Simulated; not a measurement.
# TiO2: energy landscapes, part 3 of 3

The task, for TiO2: break the symmetry and see whether a relaxation comes back and disturb the structure and relax it again.

DFT r2SCAN, scalar-relativistic, plane waves, PAW. The steps go on from the part before.

### Step 6. The reference: the undisturbed cell on the scan's mesh

input.yaml reads:

```yaml
crystal:
  lattice:
    - [0.0, -3.7779444177, 0.0]
    - [-3.7779444177, 0.0, 0.0]
    - [0.0, 0.0, -9.5827978663]
  atoms:
    - { symbol: Ti, position: [0.0, 0.0, 0.0] }
    - { symbol: Ti, position: [0.5, 0.5, 0.5] }
    - { symbol: Ti, position: [1.0, 0.5, 0.25] }
    - { symbol: Ti, position: [0.5, 0.0, 0.75] }
    - { symbol: O, position: [0.5, 0.5, 0.2926954594] }
    - { symbol: O, position: [1.0, 1.0, 0.7926954594] }
    - { symbol: O, position: [1.0, 0.5, 0.0426954594] }
    - { symbol: O, position: [0.5, 1.0, 0.5426954594] }
    - { symbol: O, position: [1.0, 0.5, 0.4573045406] }
    - { symbol: O, position: [0.5, 0.0, 0.9573045406] }
    - { symbol: O, position: [0.0, 0.0, 0.2073045406] }
    - { symbol: O, position: [0.5, 0.5, 0.7073045406] }
basis:
  ecutwfc: 500
kpoints:
  mp_grid: { grid: [6, 6, 4] }
hamiltonian:
  xc: r2scan
scf:
  occupations: { method: gaussian, width: 0.05 }
output:
  forces: true
  stress: true
  eigenvalues: true
```

Command:

```bash
$ dft run input.yaml --threads 2 --pin off --max-ram 5120MiB --backend cpu --events-out ev --progress --plain --runs-dir out
```

Output:

```text
Warning: RAYON_NUM_THREADS=2 ignored (pool sized by the plan → 2); use --threads N
Engine: dft, x86_64-unknown-linux-gnu
Pseudopotentials: kind: paw
Pseudopotential: Ti, paw, valence charge 12, recommended cutoff 500 eV (meta_gga), Ti.paw
Pseudopotential: O, paw, valence charge 6, recommended cutoff 500 eV (meta_gga), O.paw
Functional definition: r2SCAN
  parameter k0 = 0.174
  parameter k1 = 0.065
  parameter a1 = 4.9479
  exchange = r2scan_x(k0 = k0, k1 = k1, a1 = a1)
  correlation = r2scan_c
Crystal: 12 atoms, lattice volume = 136.774 Å³
Basis set: ecut = 500 eV, 3443 PW (Γ), exchange–correlation on 120×120×288 points (64 copies of the dense FFT grid, shifted against one another)
Bands: 60, of which v1, the nominal top of the filled ones, is band 48 counted from 1 (47 counted from 0)
Symmetry: 32 space group operations
Space group: I41/amd (ITA 141), of the structure as read, at distance tolerance 5.2e-5 Å
k-points: 30 of 144
Non-local potential: Ti, projectors of the file, l = 0: 3, l = 1: 2, l = 2: 3, l = 3: 1
Non-local potential: O, projectors of the file, l = 0: 2, l = 1: 2, l = 2: 1
PAW form: soft (Blöchl's): semilocal exchange-correlation on the pseudo side does not see the compensation charge
PAW frozen core: Ti, regenerated for the run's functional (the file was generated under x = pbe(κ = 0.804, μ = 0.2195149727645171), c = pbe(β = 0.06672455060314922))
PAW frozen core: O, regenerated for the run's functional (the file was generated under x = pbe(κ = 0.804, μ = 0.2195149727645171), c = pbe(β = 0.06672455060314922))
PAW one-centre angular grid: Ti, 590 points (default); XC on 160 Gauss nodes
PAW one-centre angular grid: O, 302 points (default); XC on 160 Gauss nodes
Initial density: superposition of atomic densities (neutral atoms: chi_scale 0, normalization atom), corrected by the library's trained network
Initial wavefunctions: pseudopotential atomic-orbital guess
Functional: x = r2scan, c = r2scan; τ floored in thin density (d = 2e-4 eV/Å³)
SCF iter   1: F=—  HF=-14585.279623 eV  |F-HF|=—  |Δ(HF+E_count)|=         —  Δρ=2.70e-2  dr2=1.16e0  dr2_τ=7.94e-1  ethr=1.77e-3  ⟨swp⟩=5.0  Hψ=6888  notcnv=0  defer=4
preconditioner: auto → Resta (q_TF=auto, 2.572 Å⁻¹)  ε∞=6.5  [insulator: Δε(μ)=3.094 eV  Ē_g=10.796 eV  σ=0.050 eV  W_gap=1.00  n_scr=38 (ndim 8)  ℏωp=25.4 eV  f_vac=0.106  D(μ)=0.00/eV (n_scr^D=0)  ε∞_Penn≈6.5]
SCF iter   2: F=—  HF=-14585.338185 eV  |F-HF|=—  |Δ(HF+E_count)|=   5.86e-2  Δρ=1.21e-2  dr2=9.67e-2  dr2_τ=5.90e-2  ethr=1.21e-3  ⟨swp⟩=3.5  Hψ=3758  notcnv=0  defer=163
SCF iter   3: F=—  HF=-14585.326485 eV  |F-HF|=—  |Δ(HF+E_count)|=   1.17e-2  Δρ=4.07e-3  dr2=1.38e-2  dr2_τ=1.17e-3  ethr=1.01e-4  ⟨swp⟩=2.0  Hψ=2794  notcnv=0  defer=43
automatic band count: iteration 3 solves 56 bands in place of 60: the levels show a gap, and the empty bands left out lie too high to hold charge; the band table lists the bands solved (type scf.n_extra_bands for more)
SCF iter   4: F=—  HF=-14585.326476 eV  |F-HF|=—  |Δ(HF+E_count)|=   8.99e-6  Δρ=1.12e-3  dr2=9.67e-4  dr2_τ=2.10e-4  ethr=1.43e-5  ⟨swp⟩=2.0  Hψ=2548  notcnv=0  defer=43
SCF iter   5: F=—  HF=-14585.326653 eV  |F-HF|=—  |Δ(HF+E_count)|=   1.76e-4  Δρ=1.92e-4  dr2=6.76e-5  dr2_τ=3.48e-6  ethr=1.01e-6  ⟨swp⟩=2.2  Hψ=2633  notcnv=0  defer=43
SCF iter   6: F=—  HF=-14585.326655 eV  |F-HF|=—  |Δ(HF+E_count)|=   2.13e-6  Δρ=5.61e-5  dr2=5.88e-6  dr2_τ=2.89e-7  ethr=7.05e-8  ⟨swp⟩=2.0  Hψ=3041  notcnv=0  defer=43
SCF iter   7: F=—  HF=-14585.326655 eV  |F-HF|=—  |Δ(HF+E_count)|=   4.57e-7  Δρ=2.69e-5  dr2=1.17e-6  dr2_τ=4.95e-8  ethr=6.12e-9  ⟨swp⟩=2.3  Hψ=2716  notcnv=0  defer=43
SCF iter   8: F=-14585.326655 eV  HF=-14585.326655 eV  |F-HF|=9.47e-9  |Δ(HF+E_count)|=   1.03e-7  Δρ=3.62e-6  dr2=1.96e-8  dr2_τ=4.40e-10  ethr=1.04e-10  ⟨swp⟩=5.3  Hψ=6803  notcnv=0
SCF 1 converged in 8 iterations: F = -14585.326655 eV  dr2 = 1.96e-8
SCF converged after 8 iterations
Free energy (F): -14585.326655 eV
Harris-Foulkes:  -14585.326655 eV  (|F-HF|=9.47e-9)
Internal energy: -14585.326655 eV  (E = F + TS)
E sigma→0 (E₀):  -14585.326655 eV
Fermi energy:    8.154738 eV
--- Per-component energies (eV) ---
  E_band       = -1015.773908
  E_kinetic    = 2503.439275
  E_local      = -7141.878169  (includes V_loc(G=0)·N_el)
  E_nonlocal   = 383.927705
  E_hartree    = 2765.149685
  E_xc         = -965.429596
  E_vxc        = -1386.635623  (∫ρ·V_xc dr)
  E_paw        = -5495.235558  (= ΣΔE_a)
  E_vpaw       = -996.659495  (= ΣTr[D̂ρ^β])
  E_aug_tail   = 0.008831  (compensation charges beyond the density's cutoff)
  E_vtau       = 91.723487  (kinetic-family band-sum trace: ∫τ·v_τ [+ j·A + Jᵃ·Aᵃ] dr)
  E_ewald      = -6634.039472
  E_core_change = -1.269356  (= ΣΔE_core)
  E_smearing   = -0.000000  (= −TS)
  E_closure    = -0.000000  (closes the sum)
  Σ components = -14585.326655   (vs F -14585.326655, Δ=0.00e0)
--- Forces (eV/Å), atoms counted from 1 ---
  atom   1  Ti    -0.00000000    -0.00000000     0.00000000
  atom   2  Ti    -0.00000000    -0.00000000     0.00000000
  atom   3  Ti     0.00000000    -0.00000000    -0.00000000
  atom   4  Ti     0.00000000    -0.00000000     0.00000000
  atom   5  O      0.00000000     0.00000000    -0.00364146
  atom   6  O      0.00000000     0.00000000    -0.00364146
  atom   7  O      0.00000000     0.00000000    -0.00364146
  atom   8  O      0.00000000     0.00000000    -0.00364146
  atom   9  O      0.00000000     0.00000000     0.00364146
  atom  10  O      0.00000000     0.00000000     0.00364146
  atom  11  O      0.00000000     0.00000000     0.00364146
  atom  12  O      0.00000000     0.00000000     0.00364146
  max |Σ_I F_I| component: 7.29e-17 eV/Å
--- Stress (GPa, compression-positive) ---
        0.006370       0.000000       0.000000
        0.000000       0.006370       0.000000
        0.000000       0.000000      -0.018795
  P = ⅓ Tr σ = -0.0020 GPa (-0.020 kbar)
--- Band table (eV; the first three rows and the last of 30) ---
  k-point 0: bands = ["-51.6883", "-51.6591", "-51.6591", "-51.6296", "-27.0868", "-26.8927", "-26.8927", "-26.8686", "-26.8686", "-26.8463", "-26.8463", "-26.7775", "-26.7775", "-26.7549", "-26.7549", "-26.6915", "-11.7584", "-11.1853", "-11.1853", "-10.7471", "-10.6214", "-10.5348", "-10.5348", "-10.2698", "2.8486", "3.0265", "3.0265", "3.1139", "3.1139", "3.1140", "3.1140", "3.3873", "4.8217", "4.8217", "4.8503", "4.8503", "4.8574", "5.5204", "5.5204", "5.6237", "5.6237", "6.0918", "6.1231", "6.1231", "6.4397", "6.4397", "6.7928", "6.7928", "9.4430", "9.7876", "9.7876", "10.1557", "11.1033", "11.1033", "11.3554", "11.3554"]
  k-point 1: bands = ["-51.6861", "-51.6703", "-51.6478", "-51.6319", "-27.0723", "-26.9678", "-26.8660", "-26.8660", "-26.8504", "-26.8504", "-26.8166", "-26.7733", "-26.7733", "-26.7576", "-26.7576", "-26.7071", "-11.7142", "-11.4021", "-10.9742", "-10.7450", "-10.6511", "-10.6147", "-10.4429", "-10.2930", "2.8982", "3.0388", "3.0388", "3.0989", "3.1005", "3.1005", "3.1120", "3.3057", "4.8250", "4.8250", "4.8450", "4.8450", "4.9952", "5.4457", "5.5954", "5.6771", "5.6771", "5.9916", "6.0050", "6.0050", "6.5384", "6.5384", "6.7630", "6.7630", "9.4684", "9.6531", "9.9254", "10.1267", "11.1178", "11.1178", "11.2480", "11.2480"]
  k-point 2: bands = ["-51.6798", "-51.6798", "-51.6383", "-51.6383", "-27.0307", "-27.0307", "-26.8588", "-26.8588", "-26.8588", "-26.8588", "-26.7648", "-26.7648", "-26.7648", "-26.7648", "-26.7512", "-26.7512", "-11.5885", "-11.5885", "-10.8068", "-10.8068", "-10.6672", "-10.6672", "-10.3559", "-10.3559", "3.0105", "3.0105", "3.0691", "3.0691", "3.0691", "3.0691", "3.1745", "3.1745", "4.8341", "4.8341", "4.8341", "4.8341", "5.2575", "5.2575", "5.7733", "5.7733", "5.8196", "5.8196", "5.8196", "5.8196", "6.6742", "6.6742", "6.6742", "6.6742", "9.5416", "9.5416", "10.0452", "10.0452", "11.1651", "11.1651", "11.1651", "11.1651"]
  k-point 29: bands = ["-51.6545", "-51.6545", "-51.6545", "-51.6545", "-27.0530", "-27.0530", "-27.0530", "-27.0530", "-26.9041", "-26.9041", "-26.9041", "-26.9041", "-26.7282", "-26.7282", "-26.7282", "-26.7282", "-10.3838", "-10.3838", "-10.3838", "-10.3838", "-10.0507", "-10.0507", "-10.0507", "-10.0507", "2.4900", "2.4900", "2.4900", "2.4900", "2.5927", "2.5927", "2.5927", "2.5927", "3.0402", "3.0402", "3.0402", "3.0402", "3.8769", "3.8769", "3.8769", "3.8769", "5.2915", "5.2915", "5.2915", "5.2915", "6.6755", "6.6755", "6.6755", "6.6755", "10.8500", "10.8500", "10.8500", "10.8500", "10.8852", "10.8852", "10.8852", "10.8852"]
```

It took 34 s on 2 threads of Intel Xeon at 2.50GHz (Skylake/Cascade Lake), shared host; peak memory 0.81 GiB.

The cell is repeated 2 times, 12 atoms in all. Reference values: F = -14585.3267 eV; pressure 0.00 GPa; largest force 0.004 eV/Å; gap on the mesh 2.58 eV.

### Step 7. The disturbance

A zone-boundary wave of random shape, sigma 0.4 Å. Displacements in the unstrained cell, with the mean shift removed:

```
atom  ux (Å)  uy (Å)  uz (Å)
 Ti1  -0.027   0.209   0.476
 Ti2   0.027  -0.209  -0.476
 Ti3  -0.587   0.083  -0.486
 Ti4   0.587  -0.083   0.486
  O5  -0.236   0.524  -0.146
  O6   0.236  -0.524   0.146
  O7  -0.352  -0.005  -0.492
  O8   0.352   0.005   0.492
  O9   0.029  -0.227   0.486
 O10  -0.029   0.227  -0.486
 O11  -0.055   0.523   0.222
 O12   0.055  -0.523  -0.222
```

### Step 8. The disturbed cell, one point

input.yaml reads:

```yaml
crystal:
  lattice:
    - [0.0, -3.7779444177, 0.0]
    - [-3.7779444177, 0.0, 0.0]
    - [0.0, 0.0, -9.5827978663]
  atoms:
    - { symbol: Ti, position: [-0.0553421054, 0.0070906185, -0.0496866669] }
    - { symbol: Ti, position: [0.5553421054, 0.4929093815, 0.5496866669] }
    - { symbol: Ti, position: [0.9780563764, 0.6553806296, 0.3007273397] }
    - { symbol: Ti, position: [0.5219436236, -0.1553806296, 0.6992726603] }
    - { symbol: O, position: [0.3611671725, 0.5624839361, 0.3079046186] }
    - { symbol: O, position: [1.1388328275, 0.9375160639, 0.7774863002] }
    - { symbol: O, position: [1.0014440232, 0.593192831, 0.0940775277] }
    - { symbol: O, position: [0.4985559768, 0.906807169, 0.4913133911] }
    - { symbol: O, position: [1.0601646357, 0.4922993274, 0.4065541922] }
    - { symbol: O, position: [0.4398353643, 0.0077006726, 1.008054889] }
    - { symbol: O, position: [-0.1384889178, 0.0146839391, 0.1841674165] }
    - { symbol: O, position: [0.6384889178, 0.4853160609, 0.7304416647] }
basis:
  ecutwfc: 500
kpoints:
  mp_grid: { grid: [6, 6, 4] }
hamiltonian:
  xc: r2scan
scf:
  occupations: { method: gaussian, width: 0.05 }
output:
  forces: true
  stress: true
  eigenvalues: true
```

Command:

```bash
$ dft run input.yaml --threads 2 --pin off --max-ram 5120MiB --backend cpu --events-out ev --progress --plain --runs-dir out
```

Output:

```text
Warning: RAYON_NUM_THREADS=2 ignored (pool sized by the plan → 2); use --threads N
Engine: dft, x86_64-unknown-linux-gnu
Pseudopotentials: kind: paw
Pseudopotential: Ti, paw, valence charge 12, recommended cutoff 500 eV (meta_gga), Ti.paw
Pseudopotential: O, paw, valence charge 6, recommended cutoff 500 eV (meta_gga), O.paw
Functional definition: r2SCAN
  parameter k0 = 0.174
  parameter k1 = 0.065
  parameter a1 = 4.9479
  exchange = r2scan_x(k0 = k0, k1 = k1, a1 = a1)
  correlation = r2scan_c
Crystal: 12 atoms, lattice volume = 136.774 Å³
Basis set: ecut = 500 eV, 3443 PW (Γ), exchange–correlation on 120×120×288 points (64 copies of the dense FFT grid, shifted against one another)
Bands: 60, of which v1, the nominal top of the filled ones, is band 48 counted from 1 (47 counted from 0)
Symmetry: 1 space group operations
Space group: P1 (ITA 1), of the structure as read, at distance tolerance 5.2e-5 Å
k-points: 76 of 144 (time reversal used)
Non-local potential: Ti, projectors of the file, l = 0: 3, l = 1: 2, l = 2: 3, l = 3: 1
Non-local potential: O, projectors of the file, l = 0: 2, l = 1: 2, l = 2: 1
PAW form: soft (Blöchl's): semilocal exchange-correlation on the pseudo side does not see the compensation charge
PAW frozen core: Ti, regenerated for the run's functional (the file was generated under x = pbe(κ = 0.804, μ = 0.2195149727645171), c = pbe(β = 0.06672455060314922))
PAW frozen core: O, regenerated for the run's functional (the file was generated under x = pbe(κ = 0.804, μ = 0.2195149727645171), c = pbe(β = 0.06672455060314922))
PAW one-centre angular grid: Ti, 590 points (default); XC on 160 Gauss nodes
PAW one-centre angular grid: O, 302 points (default); XC on 160 Gauss nodes
Initial density: superposition of atomic densities (neutral atoms: chi_scale 0, normalization atom), corrected by the library's trained network
Initial wavefunctions: pseudopotential atomic-orbital guess
Functional: x = r2scan, c = r2scan; τ floored in thin density (d = 2e-4 eV/Å³)
SCF iter   1: F=—  HF=-14545.013783 eV  |F-HF|=—  |Δ(HF+E_count)|=         —  Δρ=4.94e-2  dr2=3.37e0  dr2_τ=2.09e0  ethr=1.77e-3  ⟨swp⟩=6.7  Hψ=18479  notcnv=0  defer=27
preconditioner: auto → LDOS  [insulator: Δε(μ)=0.103 eV  Ē_g=10.887 eV  σ=0.050 eV  W_gap=0.85  n_scr=38 (ndim 8)  ℏωp=25.4 eV  f_vac=0.068  D(μ)=0.73/eV (n_scr^D=2)  ε∞_Penn≈6.4  β→1.0]
SCF iter   2: F=—  HF=-14548.766046 eV  |F-HF|=—  |Δ(HF+E_count)|=    3.75e0  Δρ=1.26e-1  dr2=4.81e1  dr2_τ=1.61e0  ethr=1.77e-3  ⟨swp⟩=4.0  Hψ=10336  notcnv=0  defer=266  recentre
SCF iter   3: F=—  HF=-14545.300723 eV  |F-HF|=—  |Δ(HF+E_count)|=    3.47e0  Δρ=3.27e-2  dr2=2.01e0  dr2_τ=3.86e-2  ethr=1.77e-3  ⟨swp⟩=3.5  Hψ=10091  notcnv=0  defer=284
SCF iter   4: F=—  HF=-14545.214800 eV  |F-HF|=—  |Δ(HF+E_count)|=   8.59e-2  Δρ=1.19e-2  dr2=3.17e-1  dr2_τ=2.92e-2  ethr=1.77e-3  ⟨swp⟩=2.3  Hψ=5622  notcnv=0  defer=84
automatic band count: iteration 4 solves 57 bands in place of 60: the levels show a gap, and the empty bands left out lie too high to hold charge; the band table lists the bands solved (type scf.n_extra_bands for more)
SCF iter   5: F=—  HF=-14545.186917 eV  |F-HF|=—  |Δ(HF+E_count)|=   2.79e-2  Δρ=3.20e-3  dr2=1.03e-2  dr2_τ=7.36e-4  ethr=3.31e-4  ⟨swp⟩=4.8  Hψ=8810  notcnv=0  defer=277
automatic band count: iteration 5 solves 60 bands in place of 57: the levels no longer show a gap clear of their residuals, so the SCF keeps every band
SCF iter   6: F=—  HF=-14545.187674 eV  |F-HF|=—  |Δ(HF+E_count)|=   7.56e-4  Δρ=1.44e-3  dr2=4.15e-3  dr2_τ=3.59e-4  ethr=1.07e-5  ⟨swp⟩=2.0  Hψ=7240  notcnv=0  defer=282
SCF iter   7: F=—  HF=-14545.187377 eV  |F-HF|=—  |Δ(HF+E_count)|=   2.97e-4  Δρ=5.87e-4  dr2=5.73e-4  dr2_τ=3.18e-5  ethr=4.33e-6  ⟨swp⟩=2.4  Hψ=5958  notcnv=0  defer=282
SCF iter   8: F=—  HF=-14545.187367 eV  |F-HF|=—  |Δ(HF+E_count)|=   9.96e-6  Δρ=2.78e-4  dr2=1.22e-4  dr2_τ=4.50e-6  ethr=5.96e-7  ⟨swp⟩=2.0  Hψ=5262  notcnv=0  defer=282
SCF iter   9: F=—  HF=-14545.187368 eV  |F-HF|=—  |Δ(HF+E_count)|=   1.37e-6  Δρ=1.36e-4  dr2=2.40e-5  dr2_τ=8.81e-7  ethr=1.27e-7  ⟨swp⟩=1.6  Hψ=4746  notcnv=0  defer=282
SCF iter  10: F=—  HF=-14545.187367 eV  |F-HF|=—  |Δ(HF+E_count)|=   1.73e-6  Δρ=8.15e-5  dr2=1.07e-5  dr2_τ=4.31e-7  ethr=2.50e-8  ⟨swp⟩=2.4  Hψ=6561  notcnv=0  defer=282
SCF iter  11: F=—  HF=-14545.187366 eV  |F-HF|=—  |Δ(HF+E_count)|=   6.40e-7  Δρ=5.15e-5  dr2=3.57e-6  dr2_τ=1.44e-7  ethr=1.11e-8  ⟨swp⟩=1.6  Hψ=4413  notcnv=0  defer=282
SCF iter  12: F=—  HF=-14545.187366 eV  |F-HF|=—  |Δ(HF+E_count)|=   1.97e-7  Δρ=3.05e-5  dr2=1.17e-6  dr2_τ=5.02e-8  ethr=3.72e-9  ⟨swp⟩=1.8  Hψ=4987  notcnv=0  defer=282
SCF iter  13: F=—  HF=-14545.187366 eV  |F-HF|=—  |Δ(HF+E_count)|=   2.35e-8  Δρ=1.58e-5  dr2=2.98e-7  dr2_τ=1.28e-8  ethr=1.21e-9  ⟨swp⟩=2.0  Hψ=6698  notcnv=0  defer=282
SCF iter  14: F=—  HF=-14545.187366 eV  |F-HF|=—  |Δ(HF+E_count)|=   3.26e-8  Δρ=9.33e-6  dr2=1.22e-7  dr2_τ=3.92e-9  ethr=1.04e-10  ⟨swp⟩=13.3  Hψ=22564  notcnv=0
```

Wall time 2.8 min (2 threads of Intel Xeon at 2.50GHz (Skylake/Cascade Lake), shared host).

It was stopped at the time limit.

### Step 9. Outcome

This closing draws on all 3 parts. Changes of volume or cell count from the first structure of part 1.

| quantity | value |
| --- | --- |
| cost of the disturbance (symmetry broken, then relaxed, step 3) | 671.2 meV/atom |
| end of the relaxation, from the reference (symmetry broken, then relaxed, step 3) | +0.0 meV/atom |
| final space group (symmetry broken, then relaxed, step 3) | I4_1/amd (tolerance 0.05 Å; reference I4_1/amd) |
| volume change (symmetry broken, then relaxed, step 3) | +0.04 % |

Symmetry broken, then relaxed, step 3: it comes back to the reference (within 1.5 meV/atom), so the structure resists this disturbance. Test of stability by relaxation, step 7: this part did not finish, so it gives no result.
